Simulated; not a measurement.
# TaGe2: from a guess to a relaxed structure

The task: take a trial cell of TaGe2 to zero force and stress.

Method: DFT PBE, scalar-relativistic, plane waves, PAW.

**Measured values to compare with.**

From a printed reference work, monograph, for a bulk crystal of TaGe2: lattice constant a 4.95 Å; lattice constant c 6.74 Å.

The runs below are set against these values where they give the same quantity.

## 1. Starting point

Symmetry: P6_222, No. 180, hexagonal system. The conventional cell has a = 4.938 Å, b = 4.938 Å, c = 6.730 Å, α = 90.00°, β = 90.00°, γ = 120.00°. Ta (site symmetry 222) has 10 Ge at 2.66 to 2.87 Å as nearest neighbours. Ge (site symmetry 2) has 5 Ge at 2.65 to 2.87 Å and 5 Ta at 2.66 to 2.87 Å as nearest neighbours.

As a file:

```xyz
9
Lattice="4.9380 0.0000 0.0000 -2.4690 4.2764 0.0000 0.0000 0.0000 6.7300" Properties=species:S:1:pos:R:3 pbc="T T T"
Ta    2.4690    0.0000    3.3650
Ta    1.2345    2.1382    5.6083
Ta   -1.2345    2.1382    1.1217
Ge    0.0000    1.4027    3.3650
Ge    3.7233    0.7013    5.6083
Ge    1.2543    3.5751    1.1217
Ge    2.4690    2.8738    3.3650
Ge   -1.2543    3.5751    5.6083
Ge    1.2147    0.7013    1.1217
```

The start is a polymorph listed in a database, not an invented cell.

## 2. The guess as it stands, on a coarse mesh

File input.yaml:

```yaml
crystal:
  lattice:
    - [4.93799833, 0.0, 0.0]
    - [-2.46899916, 4.27643199, 0.0]
    - [0.0, 0.0, 6.73000002]
  atoms:
    - { symbol: Ta, position: [0.5, 0.0, 0.5] }
    - { symbol: Ta, position: [0.5, 0.5, 0.83333333] }
    - { symbol: Ta, position: [0.0, 0.5, 0.16666667] }
    - { symbol: Ge, position: [0.164, 0.32800001, 0.5] }
    - { symbol: Ge, position: [0.836, 0.164, 0.83333333] }
    - { symbol: Ge, position: [0.67199999, 0.836, 0.16666667] }
    - { symbol: Ge, position: [0.836, 0.67199999, 0.5] }
    - { symbol: Ge, position: [0.164, 0.836, 0.83333333] }
    - { symbol: Ge, position: [0.32800001, 0.164, 0.16666667] }
basis:
  ecutwfc: 420
kpoints:
  mp_grid: { grid: [6, 6, 4] }
hamiltonian:
  xc: pbe
scf:
  occupations: { method: gaussian, width: 0.1 }
  lower_state_search: "off"
output:
  forces: true
  stress: true
  eigenvalues: true
```

The run is started by

```
$ dft run input.yaml --threads 1 --pin off --max-ram 2560MiB --backend cpu --events-out ev --progress --plain --runs-dir out
```

What it wrote, cut to the lines that bear on the results:

```text
[...]
SCF converged after 6 iterations
Free energy (F): -55568.556940 eV
[...]
E sigma→0 (E₀):  -55568.548205 eV
Entropy (-TS):   -0.017471 eV (-1.941 meV/atom)
Fermi energy:    16.841762 eV
[...]
--- Forces (eV/Å), atoms counted from 1 ---
  atom   1  Ta    -0.00000000     0.00000000    -0.00000000
  atom   2  Ta    -0.00000000    -0.00000000     0.00000000
  atom   3  Ta    -0.00000000     0.00000000     0.00000000
  atom   4  Ge     0.00000000     0.01066720     0.00000000
  atom   5  Ge    -0.00923807     0.00533360     0.00000000
  atom   6  Ge    -0.00923807    -0.00533360     0.00000000
  atom   7  Ge    -0.00000000    -0.01066720    -0.00000000
  atom   8  Ge     0.00923807    -0.00533360     0.00000000
[...]
--- Stress (GPa, compression-positive) ---
        5.884944       0.000000       0.000000
        0.000000       5.884944       0.000000
       -0.000000      -0.000000       6.694325
  P = ⅓ Tr σ = 6.1547 GPa (61.547 kbar)
--- Band table (eV; the first three rows and the last of 21) ---
[...]
```

It took 15 s on 1 thread of Intel Xeon Platinum 8259CL at 2.50GHz (Skylake/Cascade Lake), shared host; peak memory 0.52 GiB.

Read-out: pressure 6.2 GPa, largest force 0.01 eV/Å, gap on this mesh none (metal). A cheap, loose relaxation comes first.

(Continued in part 2 of 4.)
